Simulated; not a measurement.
**RbBr and its elements: formation energy from the elements, by script**

Is RbBr stable against its elements? The task is a formation energy from the elements, for RbBr and its elements.

The COD entry's cell or inner coordinates are ideal or old and differ from later refinements, so a difference from it is no clean test against experiment.

All numbers are computed with the Python package of the program. Level of theory: DFT r2SCAN, plane waves, norm-conserving potentials.

**Experimental background.**

From a printed reference work, textbook, for a bulk crystal of RbBr: lattice constant a 6.889 Å.

The runs below are set against these values where they give the same quantity.

### Step 1. The structure

RbBr Fm-3m: Symmetry: Fm-3m, No. 225, cubic system. The conventional cell has a = 6.854 Å, b = 6.854 Å, c = 6.854 Å, α = 90.00°, β = 90.00°, γ = 90.00°. Rb (site symmetry m-3m) has 6 Br at 3.43 Å as nearest neighbours. Br (site symmetry m-3m) is surrounded by 6 Rb at 3.43 Å.

Rb Im-3m: It takes space group Im-3m (No. 229, cubic). The conventional cell has a = 5.605 Å, b = 5.605 Å, c = 5.605 Å, α = 90.00°, β = 90.00°, γ = 90.00°.

Br Cmce: Symmetry: Cmce, No. 64, orthorhombic system. Conventional cell: a = 6.726 Å, b = 4.645 Å, c = 8.702 Å, α = 90.00°, β = 90.00°, γ = 90.00°. Around Br (site symmetry m) lie 1 Br at 2.29 Å.

No structure file is read: the coordinates are typed or built in the script.

### Step 2. The code

File rbbr_formation.py:

```python
from collections import Counter
import warnings

import dft as az
from ase import Atoms
import numpy as np

XC = "r2scan"
N_EMPTY = 8
K_SPACING = 0.3
OCCUPATIONS = "fermi_dirac"
SMEARING_WIDTH = 0.02


def run_phase(name, crystal):
    calc = (
        crystal.calculation()
        .functional(XC)
        .pseudopotentials("nc")
        .accuracy("medium")
        .initial_density(normalization="atom")
        .scf(extra_bands=N_EMPTY)
        .kpoints(spacing=K_SPACING)
        .occupations(OCCUPATIONS, width=SMEARING_WIDTH)
        .stress()
    )
    calc = calc.relax(force_tolerance=0.01, cell=True)
    return calc.run()


def counts(outcome):
    return Counter(site.symbol for site in outcome.lattice.sites)

def formation_energy(outcome, mu):
    n = counts(outcome)
    return (outcome.report["energy_sigma0_ev"] - sum(k * mu[element] for element, k in n.items())) / sum(n.values())


def volume_per_atom(outcome):
    return abs(np.linalg.det(outcome.lattice.cell_ang)) / len(outcome.lattice.sites)


def main() -> None:
    warnings.simplefilter("ignore", az.DeckWarning)

    phases = {}
    atoms = Atoms(
        ["Rb", "Br"],
        scaled_positions=[
            (0.0, 0.0, 0.0),
            (0.5, 0.5, 0.5),
        ],
        cell=[
            (0.0, 3.427, 3.427),
            (3.427, 0.0, 3.427),
            (3.427, 3.427, 0.0),
        ],
        pbc=True,
    )
    rbbr = az.Crystal.from_ase(atoms)
    phases["RbBr"] = rbbr
    rb = (
        az.Lattice.bcc(5.605)
        .space_group(229)
        .atom("Rb", (0.0, 0.0, 0.0))
        .primitive()
    )
    phases["Rb"] = rb
    atoms = Atoms(
        ["Br", "Br", "Br", "Br"],
        scaled_positions=[
            (0.8651, 0.1349, 0.1099),
            (0.6349, 0.3651, 0.6099),
            (0.1349, 0.8651, 0.8901),
            (0.3651, 0.6349, 0.3901),
        ],
        cell=[
            (3.36325, -2.32255, 0.0),
            (3.36325, 2.32255, 0.0),
            (0.0, 0.0, 8.7023),
        ],
        pbc=True,
    )
    br = az.Crystal.from_ase(atoms)
    phases["Br"] = br

    done = {}
    for name, crystal in phases.items():
        done[name] = run_phase(name, crystal)
        print(f"{name}: {done[name].report['energy_sigma0_ev']:.4f} eV, {len(done[name].lattice.sites)} atoms")

    references = {"Rb": "Rb", "Br": "Br"}
    mu = {element: done[name].report["energy_sigma0_ev"] / len(done[name].lattice.sites) for element, name in references.items()}

    target = done["RbBr"]
    heat = formation_energy(target, mu)
    for element, value in mu.items():
        print(f"mu({element}) = {value:.4f} eV from {references[element]}, {volume_per_atom(done[references[element]]):.2f} A^3/atom")
    print(f"formation energy of RbBr: {heat:.4f} eV/atom = {96.4853 * heat:.1f} kJ/mol of atoms")


if __name__ == "__main__":
    main()
```

### Step 3. Running it

On the command line:

```bash
$ python rbbr_formation.py
```

The log of the run:

```text
RbBr: -1401.5181 eV, 2 atoms
Rb: -866.9276 eV, 1 atoms
Br: -2122.3253 eV, 4 atoms
mu(Rb) = -866.9276 eV from Rb, 94.48 A^3/atom
mu(Br) = -530.5813 eV from Br, 33.03 A^3/atom
formation energy of RbBr: -2.0046 eV/atom = -193.4 kJ/mol of atoms
```

It took 2.7 min on 1 thread of Arm Neoverse V1, shared host; peak memory 0.89 GiB.

Lines on the test bed's own set-up are left out of the output.

### Step 4. The engine's runs

The 3 runs, in the order started:

| run | system | space group at the end | energy (eV/atom) | from the elements (meV/atom) | final volume (Å³/atom) | pressure (GPa) | SCF cycles in all | CPU time (s) |
| --- | --- | --- | --- | --- | --- | --- | --- | --- |
| 1 | RbBr (2 atoms) | Fm-3m | -700.7590 | -2004.6 | 41.46 | 0.02 | 21 | 22 |
| 2 | Rb (1 atom) | Im-3m | -866.9276 | 0.0 | 94.48 | 0.03 | 20 | 19 |
| 3 | Br (4 atoms) | Cmce | -530.5813 | 0.0 | 33.03 | 0.01 | 62 | 120 |

Energies are extrapolated to zero smearing width, as in the script. Totals carry meaning only in balanced differences at one level of theory.

### Step 5. Path of the relaxation of run 1

Step by step:

| step | E - E(step 1) (eV/cell) | largest force component (eV/Å) | pressure (GPa) | volume (Å³) |
| --- | --- | --- | --- | --- |
| 1 | 0.0000 | 0.0000 | 0.47 | 80.50 |
| 2 | -0.0025 | 0.0000 | 0.23 | 81.70 |
| 3 | -0.0033 | 0.0000 | 0.01 | 82.92 |
| 4 | -0.0036 | 0.0000 | 0.02 | 82.92 |

Step 1 is the start. Step 4 repeats the geometry before it on a plane-wave basis chosen anew for that cell, so its energy need not be comparable with the rows above.

Lengths and angles in the start's conventional setting:

|  | before | after | change |
| --- | --- | --- | --- |
| a (Å) | 6.854 | 6.922 | +1.0 % |
| b (Å) | 6.854 | 6.922 | +1.0 % |
| c (Å) | 6.854 | 6.922 | +1.0 % |
| volume (Å³/atom) | 40.25 | 41.46 | +3.0 % |
| shortest distance (Å) | 3.427 | 3.461 | +1.0 % |
| space group (0.01 Å) | Fm-3m | Fm-3m | same |

Forces and stress were held to the start's 48 operations: a distortion of lower symmetry was not tested.

### Step 6. The relaxation of run 2, step by step

Relaxation path:

```
step  energy from step 1 (eV/cell)  largest force component (eV/Å)  pressure (GPa)  volume (Å³)
   1                        0.0000                          0.0000            0.25        88.04
   2                       -0.0010                          0.0000            0.22        88.74
   3                       -0.0044                          0.0000            0.01        94.48
   4                       -0.0054                          0.0000            0.03        94.48
```

Step 1 is the start. Step 4 repeats the geometry before it on a plane-wave basis chosen anew for that cell, so its energy need not be comparable with the rows above.

Lengths and angles in the start's conventional setting:

|  | before | after | change |
| --- | --- | --- | --- |
| a (Å) | 5.605 | 5.738 | +2.4 % |
| b (Å) | 5.605 | 5.738 | +2.4 % |
| c (Å) | 5.605 | 5.738 | +2.4 % |
| volume (Å³/atom) | 88.04 | 94.48 | +7.3 % |
| shortest distance (Å) | 4.854 | 4.970 | +2.4 % |
| space group (0.01 Å) | Im-3m | Im-3m | same |

The run keeps the 48 symmetry operations of the start, so it could not have lowered the symmetry.

### Step 7. What came out

| quantity | value |
| --- | --- |
| formation energy | -2.0046 eV/atom |
| runs compared | 3 |
| energy of RbBr (run 1) from the elements | -2005 meV/atom |

The formation energy is negative: it is stable against its elements at zero temperature, which says nothing yet of competing compounds. The formation energy is -2.005 eV an atom (-193.4 kJ per mole of atoms), so RbBr lies below the reference phases. Against the measured lattice constant a of RbBr, 6.889 Å (a printed reference work, textbook), the calculated 6.922 Å is off by +0.5 %. That is the cell relaxed with r2SCAN, without thermal expansion or zero-point motion. In run 1, the volume grew by 3.0 % over 2 moves, and the space group stayed Fm-3m. In run 2, over 2 moves the cell grew by 7.3 % in volume, and the space group stayed Im-3m. Caveats:
- Such functionals run on norm-conserving files made under PBE, which can move pressures by some GPa.
- For the metals among these cells the mesh is coarse, so their volumes and pressures are rough.
- Of the deposited cell: the entry's cell lengths or inner coordinates differ somewhat from later room-temperature determinations.
- The compound is the structure given, not necessarily its lowest; energies are at zero temperature, with no correction for gases. A semilocal functional's error on such energies is often 0.05 to 0.1 eV an atom, and 0.1 to 0.3 eV against gases such as O2 or F2.
